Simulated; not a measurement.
# Ga: energy over two strains, part 2 of 3

A grid of calculations on Ga (Cmce, No. 64; 4 atoms in the cell), to see where the energy is lowest and how it rises around there.

DFT LDA, scalar-relativistic, plane waves, PAW.

## Step 3: Relaxing cell and atoms

Contents of input.yaml:

```yaml
crystal:
  lattice:
    - [2.25535, -3.8224, 0.0]
    - [2.25535, 3.8224, 0.0]
    - [0.0, 0.0, 4.5167]
  atoms:
    - { symbol: Ga, position: [0.1525, 0.8475, 0.0785] }
    - { symbol: Ga, position: [0.6525, 0.3475, 0.4215] }
    - { symbol: Ga, position: [0.8475, 0.1525, 0.9215] }
    - { symbol: Ga, position: [0.3475, 0.6525, 0.5785] }
basis:
  ecutwfc: 420
kpoints:
  mp_grid: { grid: [12, 12, 10] }
hamiltonian:
  xc: lda
  pseudopotentials: { kind: paw }
scf:
  occupations: { method: gaussian, width: 0.1 }
output:
  forces: true
  stress: true
  eigenvalues: true
relax:
  adjacent_minimum: "off"
  f_tol: 0.005
  max_steps: 80
  cell: { stress_tol: 0.05 }
```

Launch:

```bash
dft run input.yaml --threads 4 --pin off --max-ram 8192MiB --backend cpu --events-out ev --progress --plain --runs-dir out
```

The log of the run:

```text
Warning: RAYON_NUM_THREADS=4 ignored (pool sized by the plan → 4); use --threads N
Engine: dft, aarch64-unknown-linux-gnu
Pseudopotentials: kind: paw
Pseudopotential: Ga, paw, valence charge 13, recommended cutoff 420 eV (normal), Ga.paw
Functional definition: SPW92
  exchange = slater_x
  correlation = pw_c
Crystal: 4 atoms, lattice volume = 77.876 Å³
Basis set: ecut = 420 eV, 1517 PW (Γ)
Bands: 32, of which v1, the nominal top of the filled ones, is band 26 counted from 1 (25 counted from 0)
Symmetry: 8 space group operations
Space group: Cmce (ITA 64), of the structure as read, at distance tolerance 4.3e-5 Å
k-points: 258 of 1440
Non-local potential: Ga, projectors of the file, l = 0: 2, l = 1: 2, l = 2: 3, l = 3: 1
PAW form: soft (Blöchl's): semilocal exchange-correlation on the pseudo side does not see the compensation charge
PAW frozen core: Ga, regenerated for the run's functional, and the local potential with it (the file was generated under x = pbe(κ = 0.804, μ = 0.2195149727645171), c = pbe(β = 0.06672455060314922))
PAW one-centre angular grid: Ga, 590 points (default); XC on 64 Gauss nodes
Initial density: superposition of atomic densities (neutral atoms: chi_scale 0, normalization atom), corrected by the library's trained network
Initial wavefunctions: pseudopotential atomic-orbital guess
Functional: x = slater, c = lda
SCF iter   1: F=—  HF=-14827.851300 eV  |F-HF|=—  |Δ(HF+E_count)|=         —  Δρ=5.54e-3  dr2=8.41e-3  ethr=1.77e-3  ⟨swp⟩=5.6  Hψ=31071  notcnv=0
preconditioner: auto → Kerker (q_TF=auto, 2.551 Å⁻¹)  [metal: Δε(μ)=0.015 eV  Ē_g=16.160 eV  σ=0.100 eV  W_gap=0.08  n_scr=20 (ndim 8)  ℏωp=30.3 eV  f_vac=0.005  D(μ)=0.86/eV (n_scr^D=2)]
SCF iter   2: F=—  HF=-14827.848615 eV  |F-HF|=—  |Δ(HF+E_count)|=   2.68e-3  Δρ=2.64e-3  dr2=2.94e-3  ethr=1.62e-5  ⟨swp⟩=2.2  Hψ=16454  notcnv=0
SCF iter   3: F=—  HF=-14827.848018 eV  |F-HF|=—  |Δ(HF+E_count)|=   5.96e-4  Δρ=1.21e-3  dr2=6.04e-4  ethr=5.66e-6  ⟨swp⟩=2.1  Hψ=14663  notcnv=0
SCF iter   4: F=—  HF=-14827.847799 eV  |F-HF|=—  |Δ(HF+E_count)|=   2.20e-4  Δρ=2.61e-4  dr2=5.59e-5  ethr=1.16e-6  ⟨swp⟩=2.0  Hψ=13152  notcnv=0
SCF iter   5: F=—  HF=-14827.847779 eV  |F-HF|=—  |Δ(HF+E_count)|=   1.97e-5  Δρ=7.02e-5  dr2=2.96e-6  ethr=1.07e-7  ⟨swp⟩=2.0  Hψ=14620  notcnv=0
SCF iter   6: F=—  HF=-14827.847779 eV  |F-HF|=—  |Δ(HF+E_count)|=   1.31e-7  Δρ=2.10e-5  dr2=5.61e-7  ethr=5.69e-9  ⟨swp⟩=2.0  Hψ=13065  notcnv=0
SCF iter   7: F=-14827.847779 eV  HF=-14827.847779 eV  |F-HF|=1.61e-8  |Δ(HF+E_count)|=   2.72e-8  Δρ=6.12e-6  dr2=4.67e-8  ethr=1.92e-10  ⟨swp⟩=5.7  Hψ=38483  notcnv=0
SCF 1 converged in 7 iterations: F = -14827.847779 eV  dr2 = 4.67e-8
relax step   1: F+E_penalty+E_count = -14827.84777922 eV  Δ(F+E_penalty+E_count) = +0.000e0 eV  max|allowed force component| = 4.627e-1 eV/Å  Δτ_max = 0.0000 Å  P = -3.326 GPa  Ω = 77.876 Å³  (7 SCF iters, dr2 threshold 1.00e-7 eV, accepted)
Crystal: 4 atoms, lattice volume = 73.515 Å³
Basis set: ecut = 420 eV, 1477 PW (Γ)
Initial density: handed on by an earlier stage of this run
Initial wavefunctions: those handed on with the density
iter 1 solved again at ethr=9.89e-6 eV; its pass at ethr=3.10e-3 eV (dr2=5.14e-3 eV) is discarded
SCF iter   1: F=—  HF=-14827.928410 eV  |F-HF|=—  |Δ(HF+E_count)|=         —  Δρ=3.70e-3  dr2=5.28e-3  ethr=9.89e-6  ⟨swp⟩=2.4  Hψ=46346  notcnv=0
preconditioner: auto → Kerker (q_TF=auto, 2.575 Å⁻¹)  [metal: Δε(μ)=0.030 eV  Ē_g=16.408 eV  σ=0.100 eV  W_gap=0.17  n_scr=20 (ndim 8)  ℏωp=31.2 eV  f_vac=0.000  D(μ)=0.74/eV (n_scr^D=0)]
SCF iter   2: F=—  HF=-14827.927245 eV  |F-HF|=—  |Δ(HF+E_count)|=   1.17e-3  Δρ=2.10e-3  dr2=1.84e-3  ethr=9.89e-6  ⟨swp⟩=2.0  Hψ=13478  notcnv=0
SCF iter   3: F=—  HF=-14827.926966 eV  |F-HF|=—  |Δ(HF+E_count)|=   2.78e-4  Δρ=6.95e-4  dr2=2.94e-4  ethr=3.54e-6  ⟨swp⟩=2.0  Hψ=13416  notcnv=0
SCF iter   4: F=—  HF=-14827.926774 eV  |F-HF|=—  |Δ(HF+E_count)|=   1.92e-4  Δρ=2.56e-4  dr2=4.15e-5  ethr=5.65e-7  ⟨swp⟩=2.0  Hψ=14606  notcnv=0
SCF iter   5: F=—  HF=-14827.926770 eV  |F-HF|=—  |Δ(HF+E_count)|=   4.53e-6  Δρ=4.94e-5  dr2=3.64e-6  ethr=7.98e-8  ⟨swp⟩=2.0  Hψ=9416  notcnv=0
SCF iter   6: F=—  HF=-14827.926769 eV  |F-HF|=—  |Δ(HF+E_count)|=   1.78e-7  Δρ=1.94e-5  dr2=4.51e-7  ethr=7.00e-9  ⟨swp⟩=3.0  Hψ=15147  notcnv=0
SCF iter   7: F=-14827.926769 eV  HF=-14827.926769 eV  |F-HF|=2.95e-9  |Δ(HF+E_count)|=   8.16e-8  Δρ=3.45e-6  dr2=6.74e-9  ethr=7.69e-10  ⟨swp⟩=4.7  Hψ=31124  notcnv=0
SCF 2 converged in 7 iterations: F = -14827.926769 eV  dr2 = 6.74e-9
relax step   2: F+E_penalty+E_count = -14827.92676938 eV  Δ(F+E_penalty+E_count) = -7.899e-2 eV  max|allowed force component| = 4.292e-2 eV/Å  Δτ_max = 0.0357 Å  P = +0.013 GPa  Ω = 73.515 Å³  energy of the carried Pulay correction = +7.426e-4 eV  (7 SCF iters, dr2 threshold 4.00e-7 eV, accepted)
Crystal: 4 atoms, lattice volume = 73.393 Å³
iter 1 solved again at ethr=3.57e-7 eV; its pass at ethr=3.10e-3 eV (dr2=1.86e-4 eV) is discarded
SCF iter   1: F=—  HF=-14827.928917 eV  |F-HF|=—  |Δ(HF+E_count)|=         —  Δρ=6.00e-4  dr2=2.11e-4  ethr=3.57e-7  ⟨swp⟩=2.8  Hψ=43813  notcnv=0
preconditioner: auto → Kerker (q_TF=auto, 2.576 Å⁻¹)  [metal: Δε(μ)=0.006 eV  Ē_g=16.454 eV  σ=0.100 eV  W_gap=0.03  n_scr=20 (ndim 8)  ℏωp=31.3 eV  f_vac=0.002  D(μ)=0.69/eV (n_scr^D=0)]
SCF iter   2: F=—  HF=-14827.928875 eV  |F-HF|=—  |Δ(HF+E_count)|=   4.20e-5  Δρ=3.58e-4  dr2=8.66e-5  ethr=3.57e-7  ⟨swp⟩=1.0  Hψ=8256  notcnv=0
SCF iter   3: F=—  HF=-14827.928850 eV  |F-HF|=—  |Δ(HF+E_count)|=   2.51e-5  Δρ=4.87e-5  dr2=1.13e-6  ethr=1.67e-7  ⟨swp⟩=3.0  Hψ=15019  notcnv=0
SCF iter   4: F=—  HF=-14827.928850 eV  |F-HF|=—  |Δ(HF+E_count)|=   3.97e-7  Δρ=2.81e-5  dr2=4.17e-7  ethr=7.69e-10  ⟨swp⟩=6.1  Hψ=38375  notcnv=0
SCF iter   5: F=-14827.928849 eV  HF=-14827.928850 eV  |F-HF|=9.70e-8  |Δ(HF+E_count)|=   1.89e-7  Δρ=1.17e-5  dr2=1.03e-7  ethr=7.69e-10  ⟨swp⟩=4.2  Hψ=29440  notcnv=0
SCF 3 converged in 5 iterations: F = -14827.928849 eV  dr2 = 1.03e-7
relax step   3: F+E_penalty+E_count = -14827.92884945 eV  Δ(F+E_penalty+E_count) = -2.080e-3 eV  max|allowed force component| = 2.353e-2 eV/Å  Δτ_max = 0.0066 Å  P = +0.052 GPa  Ω = 73.393 Å³  energy of the carried Pulay correction = +7.640e-4 eV  (5 SCF iters, dr2 threshold 4.00e-7 eV, accepted)
Crystal: 4 atoms, lattice volume = 73.442 Å³
iter 1 solved again at ethr=4.20e-8 eV; its pass at ethr=3.10e-3 eV (dr2=2.18e-5 eV) is discarded
SCF iter   1: F=—  HF=-14827.929220 eV  |F-HF|=—  |Δ(HF+E_count)|=         —  Δρ=2.60e-4  dr2=2.18e-5  ethr=4.20e-8  ⟨swp⟩=2.1  Hψ=39452  notcnv=0
preconditioner: auto → Kerker (q_TF=auto, 2.576 Å⁻¹)  [metal: Δε(μ)=0.009 eV  Ē_g=16.454 eV  σ=0.100 eV  W_gap=0.05  n_scr=20 (ndim 8)  ℏωp=31.2 eV  f_vac=0.002  D(μ)=0.69/eV (n_scr^D=0)]
SCF iter   2: F=—  HF=-14827.929218 eV  |F-HF|=—  |Δ(HF+E_count)|=   2.72e-6  Δρ=1.50e-4  dr2=8.67e-6  ethr=4.19e-8  ⟨swp⟩=1.0  Hψ=8256  notcnv=0
SCF iter   3: F=—  HF=-14827.929216 eV  |F-HF|=—  |Δ(HF+E_count)|=   1.61e-6  Δρ=2.44e-5  dr2=3.00e-7  ethr=1.67e-8  ⟨swp⟩=3.0  Hψ=15481  notcnv=0
SCF iter   4: F=—  HF=-14827.929216 eV  |F-HF|=—  |Δ(HF+E_count)|=   3.04e-7  Δρ=1.38e-5  dr2=7.74e-8  ethr=1.41e-10  ⟨swp⟩=5.8  Hψ=37885  notcnv=0
SCF iter   5: F=-14827.929216 eV  HF=-14827.929216 eV  |F-HF|=3.62e-9  |Δ(HF+E_count)|=   4.34e-9  Δρ=2.55e-6  dr2=6.63e-9  ethr=1.41e-10  ⟨swp⟩=4.6  Hψ=30546  notcnv=0
SCF 4 converged in 5 iterations: F = -14827.929216 eV  dr2 = 6.63e-9
relax step   4: F+E_penalty+E_count = -14827.92921563 eV  Δ(F+E_penalty+E_count) = -3.662e-4 eV  max|allowed force component| = 1.680e-2 eV/Å  Δτ_max = 0.0038 Å  P = +0.003 GPa  Ω = 73.442 Å³  energy of the carried Pulay correction = +7.554e-4 eV  (5 SCF iters, dr2 threshold 7.35e-8 eV, accepted)
Crystal: 4 atoms, lattice volume = 73.446 Å³
iter 1 solved again at ethr=1.77e-7 eV; its pass at ethr=3.10e-3 eV (dr2=9.21e-5 eV) is discarded
SCF iter   1: F=—  HF=-14827.929510 eV  |F-HF|=—  |Δ(HF+E_count)|=         —  Δρ=5.63e-4  dr2=9.24e-5  ethr=1.77e-7  ⟨swp⟩=2.0  Hψ=39758  notcnv=0
preconditioner: auto → Kerker (q_TF=auto, 2.576 Å⁻¹)  [metal: Δε(μ)=0.009 eV  Ē_g=16.455 eV  σ=0.100 eV  W_gap=0.05  n_scr=20 (ndim 8)  ℏωp=31.2 eV  f_vac=0.001  D(μ)=0.69/eV (n_scr^D=0)]
SCF iter   2: F=—  HF=-14827.929500 eV  |F-HF|=—  |Δ(HF+E_count)|=   9.40e-6  Δρ=3.24e-4  dr2=3.66e-5  ethr=1.77e-7  ⟨swp⟩=1.0  Hψ=8256  notcnv=0
SCF iter   3: F=—  HF=-14827.929494 eV  |F-HF|=—  |Δ(HF+E_count)|=   6.30e-6  Δρ=3.47e-5  dr2=5.20e-7  ethr=7.04e-8  ⟨swp⟩=2.0  Hψ=9053  notcnv=0
SCF iter   4: F=—  HF=-14827.929494 eV  |F-HF|=—  |Δ(HF+E_count)|=   3.01e-7  Δρ=1.88e-5  dr2=1.66e-7  ethr=1.00e-9  ⟨swp⟩=2.0  Hψ=14974  notcnv=0
SCF iter   5: F=—  HF=-14827.929494 eV  |F-HF|=—  |Δ(HF+E_count)|=   1.23e-7  Δρ=5.21e-6  dr2=2.59e-8  ethr=3.20e-10  ⟨swp⟩=2.0  Hψ=13622  notcnv=0
SCF iter   6: F=-14827.929494 eV  HF=-14827.929494 eV  |F-HF|=5.64e-10  |Δ(HF+E_count)|=   5.62e-9  Δρ=1.14e-6  dr2=1.63e-9  ethr=3.39e-11  ⟨swp⟩=4.0  Hψ=29436  notcnv=0
SCF 5 converged in 6 iterations: F = -14827.929494 eV  dr2 = 1.63e-9
relax step   5: F+E_penalty+E_count = -14827.92949361 eV  Δ(F+E_penalty+E_count) = -2.780e-4 eV  max|allowed force component| = 5.995e-3 eV/Å  Δτ_max = 0.0081 Å  P = +0.001 GPa  Ω = 73.446 Å³  energy of the carried Pulay correction = +7.548e-4 eV  (6 SCF iters, dr2 threshold 1.76e-8 eV, accepted)
iter 1 solved again at ethr=1.69e-9 eV; its pass at ethr=3.10e-3 eV (dr2=8.79e-7 eV) is discarded
SCF iter   1: F=—  HF=-14827.929507 eV  |F-HF|=—  |Δ(HF+E_count)|=         —  Δρ=5.20e-5  dr2=8.34e-7  ethr=1.69e-9  ⟨swp⟩=2.3  Hψ=39834  notcnv=0
preconditioner: auto → Kerker (q_TF=auto, 2.576 Å⁻¹)  [metal: Δε(μ)=0.008 eV  Ē_g=16.455 eV  σ=0.100 eV  W_gap=0.05  n_scr=20 (ndim 8)  ℏωp=31.2 eV  f_vac=0.001  D(μ)=0.69/eV (n_scr^D=0)]
SCF iter   2: F=—  HF=-14827.929507 eV  |F-HF|=—  |Δ(HF+E_count)|=   1.14e-7  Δρ=3.00e-5  dr2=3.24e-7  ethr=1.60e-9  ⟨swp⟩=1.0  Hψ=8256  notcnv=0
SCF iter   3: F=—  HF=-14827.929507 eV  |F-HF|=—  |Δ(HF+E_count)|=   6.52e-8  Δρ=3.29e-6  dr2=4.11e-9  ethr=6.23e-10  ⟨swp⟩=2.7  Hψ=13712  notcnv=0
SCF iter   4: F=—  HF=-14827.929507 eV  |F-HF|=—  |Δ(HF+E_count)|=  2.66e-10  Δρ=1.71e-6  dr2=1.05e-9  ethr=4.32e-12  ⟨swp⟩=4.5  Hψ=30854  notcnv=0
SCF iter   5: F=-14827.929507 eV  HF=-14827.929507 eV  |F-HF|=1.24e-10  |Δ(HF+E_count)|=  7.88e-10  Δρ=5.91e-7  dr2=1.53e-10  ethr=2.02e-12  ⟨swp⟩=4.0  Hψ=28163  notcnv=0
SCF 6 converged in 5 iterations: F = -14827.929507 eV  dr2 = 1.53e-10
relax step   6: F+E_penalty+E_count = -14827.92950661 eV  Δ(F+E_penalty+E_count) = -1.300e-5 eV  max|allowed force component| = 1.300e-4 eV/Å  Δτ_max = 0.0006 Å  P = +0.001 GPa  Ω = 73.442 Å³  energy of the carried Pulay correction = +7.555e-4 eV  (5 SCF iters, dr2 threshold 2.25e-9 eV, accepted)
Initial wavefunctions: pseudopotential atomic-orbital guess (no wavefunctions were taken with the density)
iter 1 solved again at ethr=1.98e-7 eV; its pass at ethr=3.10e-3 eV (dr2=1.03e-4 eV) is discarded
SCF iter   1: F=—  HF=-14827.928770 eV  |F-HF|=—  |Δ(HF+E_count)|=         —  Δρ=5.38e-5  dr2=7.49e-7  ethr=1.98e-7  ⟨swp⟩=2.5  Hψ=48668  notcnv=0
SCF iter   2: F=—  HF=-14827.928768 eV  |F-HF|=—  |Δ(HF+E_count)|=   2.77e-6  Δρ=5.93e-5  dr2=1.22e-6  ethr=1.44e-9  ⟨swp⟩=2.1  Hψ=14949  notcnv=0
SCF iter   3: F=—  HF=-14827.928767 eV  |F-HF|=—  |Δ(HF+E_count)|=   1.32e-7  Δρ=1.69e-5  dr2=1.12e-7  ethr=1.44e-9  ⟨swp⟩=2.0  Hψ=13655  notcnv=0
SCF iter   4: F=—  HF=-14827.928767 eV  |F-HF|=—  |Δ(HF+E_count)|=   1.55e-7  Δρ=3.20e-6  dr2=7.37e-9  ethr=2.15e-10  ⟨swp⟩=2.0  Hψ=14434  notcnv=0
SCF iter   5: F=—  HF=-14827.928767 eV  |F-HF|=—  |Δ(HF+E_count)|=   9.08e-9  Δρ=6.92e-7  dr2=4.19e-10  ethr=1.42e-11  ⟨swp⟩=2.0  Hψ=14977  notcnv=0
SCF iter   6: F=—  HF=-14827.928767 eV  |F-HF|=—  |Δ(HF+E_count)|=  8.19e-11  Δρ=1.94e-7  dr2=4.58e-11  ethr=1.00e-12  ⟨swp⟩=2.7  Hψ=15087  notcnv=0
SCF iter   7: F=-14827.928767 eV  HF=-14827.928767 eV  |F-HF|=1.82e-12  |Δ(HF+E_count)|=  5.46e-12  Δρ=4.67e-8  dr2=2.18e-12  ethr=1.00e-12  ⟨swp⟩=4.0  Hψ=27330  notcnv=0
SCF 7 converged in 7 iterations: F = -14827.928767 eV  dr2 = 2.18e-12
relax step   7: F+E_penalty+E_count = -14827.92876729 eV  Δ(F+E_penalty+E_count) = +7.393e-4 eV  max|allowed force component| = 7.278e-5 eV/Å  Δτ_max = 0.0000 Å  P = +0.000 GPa  Ω = 73.442 Å³  stress off target by 1.95e-3 GPa  SCF on the basis re-selected at this cell (its energy is not comparable with the rows above)  (7 SCF iters)
basis re-selected at this cell: Δ(F+E_penalty+E_count) = +7.393e-4 eV, ΔP = -0.000 GPa vs the last step (what re-selecting the basis moved, of the pressure what is left beyond the Pulay correction that the steps carried, after the strain that the cell walked since its last selection, with what the two solves' SCF thresholds leave and, on support functions, any second-order correction that the steps lacked; it is no measure of the basis error at this ecutwfc). The dense FFT grid was sized anew with the basis: this SCF ran on 30×30×30 points, the steps before it on 30×30×32, so part of this shift can come from that change (see relax.cell in the input reference). This SCF's stress stands 1.95e-3 GPa from its target on what of the cell is left free (relax.cell.stress_tol is 5.00e-2 GPa) and its largest allowed force component is 7.28e-5 eV/Å (relax.f_tol is 5.00e-3 eV/Å): within both
SCF converged after 7 iterations
Free energy (F): -14827.928767 eV
Harris-Foulkes:  -14827.928767 eV  (|F-HF|=1.82e-12)
Internal energy: -14827.925298 eV  (E = F + TS)
E sigma→0 (E₀):  -14827.927032 eV
Entropy (-TS):   -0.003470 eV (-0.867 meV/atom)
Fermi energy:    9.496705 eV
--- Per-component energies (eV) ---
  E_band       = -161.567912
  E_kinetic    = 466.100131
  E_local      = -7433.772718  (includes V_loc(G=0)·N_el)
  E_nonlocal   = 1698.120300
  E_hartree    = 3491.955646
  E_xc         = -278.454792
  E_vxc        = -238.103086  (∫ρ·V_xc dr)
  E_paw        = -7640.859534  (= ΣΔE_a)
  E_vpaw       = -1637.823329  (= ΣTr[D̂ρ^β])
  E_aug_tail   = -0.000495  (compensation charges beyond the density's cutoff)
  E_ewald      = -5137.927754
  E_core_change = 6.913920  (= ΣΔE_core)
  E_smearing   = -0.003470  (= −TS)
  E_closure    = 0.000000  (closes the sum)
  Σ components = -14827.928767   (vs F -14827.928767, Δ=0.00e0)
--- Forces (eV/Å), atoms counted from 1 ---
  atom   1  Ga    -0.00000000     0.00007278     0.00001933
  atom   2  Ga    -0.00000000     0.00007278    -0.00001933
  atom   3  Ga     0.00000000    -0.00007278    -0.00001933
  atom   4  Ga     0.00000000    -0.00007278     0.00001933
  max |Σ_I F_I| component: 9.71e-17 eV/Å
--- Stress (GPa, compression-positive) ---
        0.001334       0.000000       0.000000
        0.000000       0.001431       0.000000
        0.000000       0.000000      -0.001948
  P = ⅓ Tr σ = 0.0003 GPa (0.003 kbar)
--- Band table (eV; the first three rows and the last of 258) ---
  k-point 0: bands = ["-5.7689", "-5.7577", "-5.7186", "-5.7014", "-5.6795", "-5.6536", "-5.5823", "-5.5208", "-5.4940", "-5.4781", "-5.4599", "-5.4564", "-5.4382", "-5.3963", "-5.3666", "-5.3116", "-5.2502", "-5.2432", "-5.2025", "-5.1205", "-1.9848", "5.2352", "5.6240", "7.7013", "7.8856", "8.7636", "10.4673", "10.6107", "10.6147", "14.8906", "15.1376", "16.4052"]
  k-point 1: bands = ["-5.7641", "-5.7631", "-5.7127", "-5.7073", "-5.6795", "-5.6487", "-5.5851", "-5.5462", "-5.4780", "-5.4749", "-5.4690", "-5.4568", "-5.4257", "-5.3886", "-5.3787", "-5.3005", "-5.2500", "-5.2423", "-5.2037", "-5.1240", "-1.9073", "4.1120", "6.7624", "7.7805", "7.9545", "8.8187", "10.3505", "10.6331", "10.8896", "14.1848", "14.6195", "15.8120"]
  k-point 2: bands = ["-5.7699", "-5.7462", "-5.7189", "-5.7124", "-5.6788", "-5.6433", "-5.5790", "-5.5732", "-5.5090", "-5.5067", "-5.4377", "-5.4236", "-5.4111", "-5.3894", "-5.3833", "-5.2806", "-5.2490", "-5.2409", "-5.2075", "-5.1348", "-1.6745", "2.8930", "7.9802", "8.0152", "8.1611", "8.9761", "10.3123", "10.6461", "11.3014", "13.3490", "13.7813", "14.6478"]
  k-point 257: bands = ["-5.7885", "-5.7885", "-5.6979", "-5.6979", "-5.6796", "-5.6796", "-5.6224", "-5.6224", "-5.4947", "-5.4947", "-5.4031", "-5.4031", "-5.3473", "-5.3473", "-5.3340", "-5.3340", "-5.2379", "-5.2379", "-5.1879", "-5.1879", "1.6910", "1.6910", "3.9954", "3.9954", "8.1713", "8.1713", "8.5861", "8.5861", "16.5028", "16.5028", "17.8330", "17.8330"]
--- Relaxed structure (6 steps of the walk, 6 accepted, 1 SCFs on fresh bases) ---
  F+E_penalty+E_count = -14827.92876729 eV   max|allowed force component| = 7.278e-5 eV/Å   (the final SCF, on the basis selected at the relaxed cell)
  cell:  # Å, volume = 73.4420 Å³
    - [2.2085777266261344, -3.7454996903054893, 0.0]
    - [2.2085777266261344, 3.7454996903054893, 0.0]
    - [0.0, 0.0, 4.439072861872273]
  atoms:
    - { symbol: Ga, position: [0.15601904618472673, 0.8439809538152733, 0.08450387050833327] }
    - { symbol: Ga, position: [0.6560190461847268, 0.34398095381527316, 0.4154961294916668] }
    - { symbol: Ga, position: [0.8439809538152733, 0.15601904618472673, 0.9154961294916669] }
    - { symbol: Ga, position: [0.34398095381527316, 0.6560190461847268, 0.5845038705083333] }
```

Wall time 2.1 min (4 threads of Arm Neoverse N1, shared host); peak memory 0.74 GiB.

The steps of the relaxation:

| step | energy from step 1 (eV/cell) | largest force component (eV/Å) | pressure (GPa) | volume (Å³) |
| --- | --- | --- | --- | --- |
| 1 | 0.0000 | 0.4627 | -3.33 | 77.88 |
| 2 | -0.0790 | 0.0429 | 0.01 | 73.52 |
| 3 | -0.0811 | 0.0235 | 0.05 | 73.39 |
| 4 | -0.0814 | 0.0168 | 0.00 | 73.44 |
| 5 | -0.0817 | 0.0060 | 0.00 | 73.45 |
| 6 | -0.0817 | 0.0001 | 0.00 | 73.44 |
| 7 | -0.0810 | 0.0001 | 0.00 | 73.44 |

Step 1 is the start. Step 7 repeats the geometry before it on a plane-wave basis chosen anew for that cell, so its energy need not be comparable with the rows above.

Lengths and angles in the start's conventional setting:

|  | before | after | change |
| --- | --- | --- | --- |
| a (Å) | 4.511 | 4.417 | -2.1 % |
| b (Å) | 7.645 | 7.491 | -2.0 % |
| c (Å) | 4.517 | 4.439 | -1.7 % |
| volume (Å³/atom) | 19.47 | 18.36 | -5.7 % |
| shortest distance (Å) | 2.437 | 2.455 | +0.7 % |
| space group (0.01 Å) | Cmce | Cmce | same |

The run keeps the 8 symmetry operations of the start, so it could not have lowered the symmetry.

(Part 2 of 3 ends here.)
